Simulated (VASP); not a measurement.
# InP (F-43m) in VASP: a series of runs, part 4 of 8

VASP 6.6.1. Earlier steps stand in the parts before.

## 31. Equation of state, PBE, 25.92 Å³/atom

The input, INCAR:

```
ADDGRID = F
ALGO = Normal
EDIFF = 1E-7
ENCUT = 400
GGA = PE
ISIF = 2
ISMEAR = 0
LASPH = T
LCHARG = F
LREAL = F
LWAVE = F
NELM = 100
PREC = Accurate
SIGMA = 0.05
```

The input, KPOINTS:

```
k-points
0
Gamma
  5 5 5
```

The input, POSCAR:

```
InP
1.0
    0.0000000000      2.9595167386      2.9595167386
    2.9595167386      0.0000000000      2.9595167386
    2.9595167386      2.9595167386      0.0000000000
In P
1 1
Direct
    0.0000000000      0.0000000000      0.0000000000
    0.7500000000      0.7500000000      0.7500000000
```

On the command line:

```console
$ cat potpaw_PBE.64/In_d/POTCAR potpaw_PBE.64/P_h/POTCAR > POTCAR
$ mpirun -np 1 vasp_std > vasp.out
```

It took 5 s on 1 thread of Intel Xeon Platinum 8488C (Sapphire Rapids), shared host; peak memory 0.14 GiB.

The run converged, but some of its settings lie outside the range that counts as converged, so its numbers aren't taken as properties of the crystal.

What came out:

```
Free energy            : -8.3686 eV
Band gap on the k mesh : 0.55 eV, direct
```

Caveat: the cutoff is under 1.25 times the usual one of these potentials, so pressure, stress and relaxed cells hold a basis-set (Pulay) error; spin-orbit coupling is left out, which moves the levels of the heavy elements.

## 32. Equation of state, PBE, 24.41 Å³/atom

INCAR is that of step 31.

The input, KPOINTS:

```
k-points
0
Gamma
  6 6 6
```

The input, POSCAR:

```
InP
1.0
    0.0000000000      2.9008969659      2.9008969659
    2.9008969659      0.0000000000      2.9008969659
    2.9008969659      2.9008969659      0.0000000000
In P
1 1
Direct
    0.0000000000      0.0000000000      0.0000000000
    0.7500000000      0.7500000000      0.7500000000
```

On the command line:

```console
$ cat potpaw_PBE.64/In_d/POTCAR potpaw_PBE.64/P_h/POTCAR > POTCAR
$ mpirun -np 1 vasp_std > vasp.out
```

Run time: 6.1 s. Hardware: 1 thread of Intel Xeon Platinum 8488C (Sapphire Rapids), shared host; peak memory 0.14 GiB.

These settings aren't checked as converged: the numbers below hold their error.

What came out:

| Item | Value |
| --- | --- |
| Free energy | -8.3268 eV |
| Band gap on the k mesh | 0.88 eV, direct |

Caveat: the cutoff is under 1.25 times the usual one of these potentials, so pressure, stress and relaxed cells hold a basis-set (Pulay) error; spin-orbit coupling is left out, which moves the levels of the heavy elements.

## 33. Equation of state, PBE, 25.92 Å³/atom

INCAR is that of step 32.

KPOINTS is that of step 32.

The input, POSCAR:

```
InP
1.0
    0.0000000000      2.9595167386      2.9595167386
    2.9595167386      0.0000000000      2.9595167386
    2.9595167386      2.9595167386      0.0000000000
In P
1 1
Direct
    0.0000000000      0.0000000000      0.0000000000
    0.7500000000      0.7500000000      0.7500000000
```

Potentials or basis: VASP PAW PBE potentials, release 64 (In_d, P_h).

On the command line:

```console
$ cat potpaw_PBE.64/In_d/POTCAR potpaw_PBE.64/P_h/POTCAR > POTCAR
$ mpirun -np 1 vasp_std > vasp.out
```

It took 6.5 s on 1 thread of Intel Xeon Platinum 8488C (Sapphire Rapids), shared host; peak memory 0.15 GiB.

The run converged, but some of its settings lie outside the range that counts as converged, so its numbers aren't taken as properties of the crystal.

What came out:

- Free energy: -8.3911 eV
- Band gap on the k mesh: 0.55 eV, direct

Caveat: the cutoff is under 1.25 times the usual one of these potentials, so pressure, stress and relaxed cells hold a basis-set (Pulay) error; spin-orbit coupling is left out, which moves the levels of the heavy elements.

## 34. Equation of state, PBE, 24.41 Å³/atom

INCAR, as its differences from that of step 33:

```diff
@@ -3,3 +3,3 @@
 EDIFF = 1E-7
-ENCUT = 400
+ENCUT = 600
 GGA = PE
```

The input, KPOINTS:

```
k-points
0
Gamma
  5 5 5
```

The input, POSCAR:

```
InP
1.0
    0.0000000000      2.9008969659      2.9008969659
    2.9008969659      0.0000000000      2.9008969659
    2.9008969659      2.9008969659      0.0000000000
In P
1 1
Direct
    0.0000000000      0.0000000000      0.0000000000
    0.7500000000      0.7500000000      0.7500000000
```

On the command line:

```console
$ cat potpaw_PBE.64/In_d/POTCAR potpaw_PBE.64/P_h/POTCAR > POTCAR
$ mpirun -np 1 vasp_std > vasp.out
```

It took 7.5 s on 1 thread of Intel Xeon Platinum 8488C (Sapphire Rapids), shared host; peak memory 0.2 GiB.

These settings aren't checked as converged: the numbers below hold their error.

What came out:

```yaml
Free_energy: -8.3059 eV
Pressure: 5.8 GPa
Band_gap_on_the_k_mesh: 0.87 eV, direct
```

Caveat: spin-orbit coupling is left out, which moves the levels of the heavy elements.

## 35. Equation of state, PBE, 25.92 Å³/atom

INCAR is that of step 34.

KPOINTS is that of step 34.

The input, POSCAR:

```
InP
1.0
    0.0000000000      2.9595167386      2.9595167386
    2.9595167386      0.0000000000      2.9595167386
    2.9595167386      2.9595167386      0.0000000000
In P
1 1
Direct
    0.0000000000      0.0000000000      0.0000000000
    0.7500000000      0.7500000000      0.7500000000
```

On the command line:

```console
$ cat potpaw_PBE.64/In_d/POTCAR potpaw_PBE.64/P_h/POTCAR > POTCAR
$ mpirun -np 1 vasp_std > vasp.out
```

Run time: 7.2 s. Hardware: 1 thread of Intel Xeon Platinum 8488C (Sapphire Rapids), shared host; peak memory 0.2 GiB.

The run converged, but some of its settings lie outside the range that counts as converged, so its numbers aren't taken as properties of the crystal.

Results:

```
Free energy            : -8.3706 eV
Pressure               : 1.3 GPa
Band gap on the k mesh : 0.54 eV, direct
```

Caveat: spin-orbit coupling is left out, which moves the levels of the heavy elements.

## 36. Equation of state, PBE, 24.41 Å³/atom

INCAR, as its differences from that of step 35:

```diff
@@ -3,3 +3,3 @@
 EDIFF = 1E-7
-ENCUT = 600
+ENCUT = 700
 GGA = PE
```

KPOINTS is that of step 35.

The input, POSCAR:

```
InP
1.0
    0.0000000000      2.9008969659      2.9008969659
    2.9008969659      0.0000000000      2.9008969659
    2.9008969659      2.9008969659      0.0000000000
In P
1 1
Direct
    0.0000000000      0.0000000000      0.0000000000
    0.7500000000      0.7500000000      0.7500000000
```

Potentials or basis: VASP PAW PBE potentials, release 64 (In_d, P_h).

On the command line:

```console
$ cat potpaw_PBE.64/In_d/POTCAR potpaw_PBE.64/P_h/POTCAR > POTCAR
$ mpirun -np 1 vasp_std > vasp.out
```

Wall time 7.6 s (1 thread of Intel Xeon Platinum 8488C (Sapphire Rapids), shared host); peak memory 0.2 GiB.

The run converged, but some of its settings lie outside the range that counts as converged, so its numbers aren't taken as properties of the crystal.

Results:

- Free energy: -8.3061 eV
- Pressure: 5.8 GPa
- Band gap on the k mesh: 0.87 eV, direct

Caveat: spin-orbit coupling is left out, which moves the levels of the heavy elements.

## 37. Equation of state, PBE, 25.92 Å³/atom

INCAR is that of step 36.

KPOINTS is that of step 36.

The input, POSCAR:

```
InP
1.0
    0.0000000000      2.9595167386      2.9595167386
    2.9595167386      0.0000000000      2.9595167386
    2.9595167386      2.9595167386      0.0000000000
In P
1 1
Direct
    0.0000000000      0.0000000000      0.0000000000
    0.7500000000      0.7500000000      0.7500000000
```

On the command line:

```console
$ cat potpaw_PBE.64/In_d/POTCAR potpaw_PBE.64/P_h/POTCAR > POTCAR
$ mpirun -np 1 vasp_std > vasp.out
```

It took 7.5 s on 1 thread of Intel Xeon Platinum 8488C (Sapphire Rapids), shared host; peak memory 0.2 GiB.

The run converged, but some of its settings lie outside the range that counts as converged, so its numbers aren't taken as properties of the crystal.

Results:

* Free energy: -8.3707 eV
* Pressure: 1.3 GPa
* Band gap on the k mesh: 0.54 eV, direct

Caveat: spin-orbit coupling is left out, which moves the levels of the heavy elements.

## 38. Equation of state, PBE, 24.41 Å³/atom

INCAR, as its differences from that of step 37:

```diff
@@ -3,3 +3,3 @@
 EDIFF = 1E-7
-ENCUT = 700
+ENCUT = 400
 GGA = PE
```

The input, KPOINTS:

```
k-points
0
Gamma
  7 7 7
```

The input, POSCAR:

```
InP
1.0
    0.0000000000      2.9008969659      2.9008969659
    2.9008969659      0.0000000000      2.9008969659
    2.9008969659      2.9008969659      0.0000000000
In P
1 1
Direct
    0.0000000000      0.0000000000      0.0000000000
    0.7500000000      0.7500000000      0.7500000000
```

On the command line:

```console
$ cat potpaw_PBE.64/In_d/POTCAR potpaw_PBE.64/P_h/POTCAR > POTCAR
$ mpirun -np 1 vasp_std > vasp.out
```

Wall time 6.8 s (1 thread of Intel Xeon Platinum 8488C (Sapphire Rapids), shared host); peak memory 0.15 GiB.

The run converged, but some of its settings lie outside the range that counts as converged, so its numbers aren't taken as properties of the crystal.

What came out:

- Free energy: -8.3345 eV
- Band gap on the k mesh: 0.88 eV, direct

Caveat: the cutoff is under 1.25 times the usual one of these potentials, so pressure, stress and relaxed cells hold a basis-set (Pulay) error; spin-orbit coupling is left out, which moves the levels of the heavy elements.

## 39. Equation of state, PBE, 25.92 Å³/atom

INCAR is that of step 38.

KPOINTS is that of step 38.

The input, POSCAR:

```
InP
1.0
    0.0000000000      2.9595167386      2.9595167386
    2.9595167386      0.0000000000      2.9595167386
    2.9595167386      2.9595167386      0.0000000000
In P
1 1
Direct
    0.0000000000      0.0000000000      0.0000000000
    0.7500000000      0.7500000000      0.7500000000
```

Potentials or basis: VASP PAW PBE potentials, release 64 (In_d, P_h).

On the command line:

```console
$ cat potpaw_PBE.64/In_d/POTCAR potpaw_PBE.64/P_h/POTCAR > POTCAR
$ mpirun -np 1 vasp_std > vasp.out
```

It took 7.2 s on 1 thread of Intel Xeon Platinum 8488C (Sapphire Rapids), shared host; peak memory 0.15 GiB.

These settings aren't checked as converged: the numbers below hold their error.

Results:

```yaml
Free_energy: -8.3989 eV
Band_gap_on_the_k_mesh: 0.55 eV, direct
```

Caveat: the cutoff is under 1.25 times the usual one of these potentials, so pressure, stress and relaxed cells hold a basis-set (Pulay) error; spin-orbit coupling is left out, which moves the levels of the heavy elements.

## 40. Equation of state, PBE, 24.41 Å³/atom

INCAR, as its differences from that of step 39:

```diff
@@ -3,3 +3,3 @@
 EDIFF = 1E-7
-ENCUT = 400
+ENCUT = 800
 GGA = PE
```

The input, KPOINTS:

```
k-points
0
Gamma
  5 5 5
```

The input, POSCAR:

```
InP
1.0
    0.0000000000      2.9008969659      2.9008969659
    2.9008969659      0.0000000000      2.9008969659
    2.9008969659      2.9008969659      0.0000000000
In P
1 1
Direct
    0.0000000000      0.0000000000      0.0000000000
    0.7500000000      0.7500000000      0.7500000000
```

On the command line:

```console
$ cat potpaw_PBE.64/In_d/POTCAR potpaw_PBE.64/P_h/POTCAR > POTCAR
$ mpirun -np 1 vasp_std > vasp.out
```

Run time: 10 s. Hardware: 1 thread of Intel Xeon Platinum 8488C (Sapphire Rapids), shared host; peak memory 0.23 GiB.

The run converged, but some of its settings lie outside the range that counts as converged, so its numbers aren't taken as properties of the crystal.

Results:

- Free energy: -8.3060 eV
- Pressure: 5.8 GPa
- Band gap on the k mesh: 0.87 eV, direct

Caveat: spin-orbit coupling is left out, which moves the levels of the heavy elements.

## 41. Equation of state, PBE, 25.92 Å³/atom

INCAR is that of step 40.

KPOINTS is that of step 40.

The input, POSCAR:

```
InP
1.0
    0.0000000000      2.9595167386      2.9595167386
    2.9595167386      0.0000000000      2.9595167386
    2.9595167386      2.9595167386      0.0000000000
In P
1 1
Direct
    0.0000000000      0.0000000000      0.0000000000
    0.7500000000      0.7500000000      0.7500000000
```

On the command line:

```console
$ cat potpaw_PBE.64/In_d/POTCAR potpaw_PBE.64/P_h/POTCAR > POTCAR
$ mpirun -np 1 vasp_std > vasp.out
```

It took 12 s on 1 thread of Intel Xeon Platinum 8488C (Sapphire Rapids), shared host; peak memory 0.23 GiB.

The run converged, but some of its settings lie outside the range that counts as converged, so its numbers aren't taken as properties of the crystal.

Results:

* Free energy: -8.3706 eV
* Pressure: 1.3 GPa
* Band gap on the k mesh: 0.54 eV, direct

Caveat: spin-orbit coupling is left out, which moves the levels of the heavy elements.

## 42. Equation of state, PBE, 24.41 Å³/atom

INCAR, as its differences from that of step 41:

```diff
@@ -3,3 +3,3 @@
 EDIFF = 1E-7
-ENCUT = 800
+ENCUT = 600
 GGA = PE
```

The input, KPOINTS:

```
k-points
0
Gamma
  6 6 6
```

The input, POSCAR:

```
InP
1.0
    0.0000000000      2.9008969659      2.9008969659
    2.9008969659      0.0000000000      2.9008969659
    2.9008969659      2.9008969659      0.0000000000
In P
1 1
Direct
    0.0000000000      0.0000000000      0.0000000000
    0.7500000000      0.7500000000      0.7500000000
```

Potentials or basis: VASP PAW PBE potentials, release 64 (In_d, P_h).

On the command line:

```console
$ cat potpaw_PBE.64/In_d/POTCAR potpaw_PBE.64/P_h/POTCAR > POTCAR
$ mpirun -np 1 vasp_std > vasp.out
```

Run time: 9.8 s. Hardware: 1 thread of Intel Xeon Platinum 8488C (Sapphire Rapids), shared host; peak memory 0.2 GiB.

The run converged, but some of its settings lie outside the range that counts as converged, so its numbers aren't taken as properties of the crystal.

Results:

| Quantity | Value |
| --- | --- |
| Free energy | -8.3291 eV |
| Pressure | 5.7 GPa |
| Band gap on the k mesh | 0.88 eV, direct |

Caveat: spin-orbit coupling is left out, which moves the levels of the heavy elements.

## 43. Equation of state, PBE, 25.92 Å³/atom

INCAR is that of step 42.

KPOINTS is that of step 42.

The input, POSCAR:

```
InP
1.0
    0.0000000000      2.9595167386      2.9595167386
    2.9595167386      0.0000000000      2.9595167386
    2.9595167386      2.9595167386      0.0000000000
In P
1 1
Direct
    0.0000000000      0.0000000000      0.0000000000
    0.7500000000      0.7500000000      0.7500000000
```

On the command line:

```console
$ cat potpaw_PBE.64/In_d/POTCAR potpaw_PBE.64/P_h/POTCAR > POTCAR
$ mpirun -np 1 vasp_std > vasp.out
```

Run time: 9.8 s. Hardware: 1 thread of Intel Xeon Platinum 8488C (Sapphire Rapids), shared host; peak memory 0.2 GiB.

The run converged, but some of its settings lie outside the range that counts as converged, so its numbers aren't taken as properties of the crystal.

Results:

```
Free energy            : -8.3931 eV
Pressure               : 1.2 GPa
Band gap on the k mesh : 0.55 eV, direct
```

Caveat: spin-orbit coupling is left out, which moves the levels of the heavy elements.

## 44. Equation of state, PBE, 24.41 Å³/atom

INCAR, as its differences from that of step 43:

```diff
@@ -3,3 +3,3 @@
 EDIFF = 1E-7
-ENCUT = 600
+ENCUT = 900
 GGA = PE
```

The input, KPOINTS:

```
k-points
0
Gamma
  5 5 5
```

The input, POSCAR:

```
InP
1.0
    0.0000000000      2.9008969659      2.9008969659
    2.9008969659      0.0000000000      2.9008969659
    2.9008969659      2.9008969659      0.0000000000
In P
1 1
Direct
    0.0000000000      0.0000000000      0.0000000000
    0.7500000000      0.7500000000      0.7500000000
```

On the command line:

```console
$ cat potpaw_PBE.64/In_d/POTCAR potpaw_PBE.64/P_h/POTCAR > POTCAR
$ mpirun -np 1 vasp_std > vasp.out
```

It took 10 s on 1 thread of Intel Xeon Platinum 8488C (Sapphire Rapids), shared host; peak memory 0.23 GiB.

These settings aren't checked as converged: the numbers below hold their error.

Results:

```yaml
Free_energy: -8.3060 eV
Pressure: 5.8 GPa
Band_gap_on_the_k_mesh: 0.87 eV, direct
```

Caveat: spin-orbit coupling is left out, which moves the levels of the heavy elements.

## 45. Equation of state, PBE, 25.92 Å³/atom

INCAR is that of step 44.

KPOINTS is that of step 44.

The input, POSCAR:

```
InP
1.0
    0.0000000000      2.9595167386      2.9595167386
    2.9595167386      0.0000000000      2.9595167386
    2.9595167386      2.9595167386      0.0000000000
In P
1 1
Direct
    0.0000000000      0.0000000000      0.0000000000
    0.7500000000      0.7500000000      0.7500000000
```

Potentials or basis: VASP PAW PBE potentials, release 64 (In_d, P_h).

On the command line:

```console
$ cat potpaw_PBE.64/In_d/POTCAR potpaw_PBE.64/P_h/POTCAR > POTCAR
$ mpirun -np 1 vasp_std > vasp.out
```

Run time: 14 s. Hardware: 1 thread of Intel Xeon Platinum 8488C (Sapphire Rapids), shared host; peak memory 0.25 GiB.

The run converged, but some of its settings lie outside the range that counts as converged, so its numbers aren't taken as properties of the crystal.

Results:

```
Free energy            : -8.3706 eV
Pressure               : 1.3 GPa
Band gap on the k mesh : 0.54 eV, direct
```

Caveat: spin-orbit coupling is left out, which moves the levels of the heavy elements.

## 46. Equation of state, PBE, 24.41 Å³/atom

INCAR, as its differences from that of step 45:

```diff
@@ -3,3 +3,3 @@
 EDIFF = 1E-7
-ENCUT = 900
+ENCUT = 700
 GGA = PE
```

The input, KPOINTS:

```
k-points
0
Gamma
  6 6 6
```

The input, POSCAR:

```
InP
1.0
    0.0000000000      2.9008969659      2.9008969659
    2.9008969659      0.0000000000      2.9008969659
    2.9008969659      2.9008969659      0.0000000000
In P
1 1
Direct
    0.0000000000      0.0000000000      0.0000000000
    0.7500000000      0.7500000000      0.7500000000
```

On the command line:

```console
$ cat potpaw_PBE.64/In_d/POTCAR potpaw_PBE.64/P_h/POTCAR > POTCAR
$ mpirun -np 1 vasp_std > vasp.out
```

Wall time 10 s (1 thread of Intel Xeon Platinum 8488C (Sapphire Rapids), shared host); peak memory 0.21 GiB.

The run converged, but some of its settings lie outside the range that counts as converged, so its numbers aren't taken as properties of the crystal.

Results:

```
Free energy            : -8.3293 eV
Pressure               : 5.8 GPa
Band gap on the k mesh : 0.88 eV, direct
```

Caveat: spin-orbit coupling is left out, which moves the levels of the heavy elements.

## 47. Equation of state, PBE, 25.92 Å³/atom

INCAR is that of step 46.

KPOINTS is that of step 46.

The input, POSCAR:

```
InP
1.0
    0.0000000000      2.9595167386      2.9595167386
    2.9595167386      0.0000000000      2.9595167386
    2.9595167386      2.9595167386      0.0000000000
In P
1 1
Direct
    0.0000000000      0.0000000000      0.0000000000
    0.7500000000      0.7500000000      0.7500000000
```

On the command line:

```console
$ cat potpaw_PBE.64/In_d/POTCAR potpaw_PBE.64/P_h/POTCAR > POTCAR
$ mpirun -np 1 vasp_std > vasp.out
```

Run time: 10 s. Hardware: 1 thread of Intel Xeon Platinum 8488C (Sapphire Rapids), shared host; peak memory 0.21 GiB.

The run converged, but some of its settings lie outside the range that counts as converged, so its numbers aren't taken as properties of the crystal.

Results:

* Free energy: -8.3932 eV
* Pressure: 1.3 GPa
* Band gap on the k mesh: 0.55 eV, direct

Caveat: spin-orbit coupling is left out, which moves the levels of the heavy elements.

## 48. Equation of state, PBE, 24.41 Å³/atom

INCAR, as its differences from that of step 47:

```diff
@@ -3,3 +3,3 @@
 EDIFF = 1E-7
-ENCUT = 700
+ENCUT = 1100
 GGA = PE
```

The input, KPOINTS:

```
k-points
0
Gamma
  5 5 5
```

The input, POSCAR:

```
InP
1.0
    0.0000000000      2.9008969659      2.9008969659
    2.9008969659      0.0000000000      2.9008969659
    2.9008969659      2.9008969659      0.0000000000
In P
1 1
Direct
    0.0000000000      0.0000000000      0.0000000000
    0.7500000000      0.7500000000      0.7500000000
```

Potentials or basis: VASP PAW PBE potentials, release 64 (In_d, P_h).

On the command line:

```console
$ cat potpaw_PBE.64/In_d/POTCAR potpaw_PBE.64/P_h/POTCAR > POTCAR
$ mpirun -np 1 vasp_std > vasp.out
```

Run time: 18 s. Hardware: 1 thread of Intel Xeon Platinum 8488C (Sapphire Rapids), shared host; peak memory 0.31 GiB.

These settings aren't checked as converged: the numbers below hold their error.

What came out:

```
Free energy            : -8.3060 eV
Pressure               : 5.8 GPa
Band gap on the k mesh : 0.87 eV, direct
```

Caveat: spin-orbit coupling is left out, which moves the levels of the heavy elements.

## 49. Equation of state, PBE, 25.92 Å³/atom

INCAR is that of step 48.

KPOINTS is that of step 48.

The input, POSCAR:

```
InP
1.0
    0.0000000000      2.9595167386      2.9595167386
    2.9595167386      0.0000000000      2.9595167386
    2.9595167386      2.9595167386      0.0000000000
In P
1 1
Direct
    0.0000000000      0.0000000000      0.0000000000
    0.7500000000      0.7500000000      0.7500000000
```

On the command line:

```console
$ cat potpaw_PBE.64/In_d/POTCAR potpaw_PBE.64/P_h/POTCAR > POTCAR
$ mpirun -np 1 vasp_std > vasp.out
```

Wall time 20 s (1 thread of Intel Xeon Platinum 8488C (Sapphire Rapids), shared host); peak memory 0.3 GiB.

These settings aren't checked as converged: the numbers below hold their error.

What came out:

- Free energy: -8.3706 eV
- Pressure: 1.3 GPa
- Band gap on the k mesh: 0.54 eV, direct

Caveat: spin-orbit coupling is left out, which moves the levels of the heavy elements.

[end of part 4 of 8]
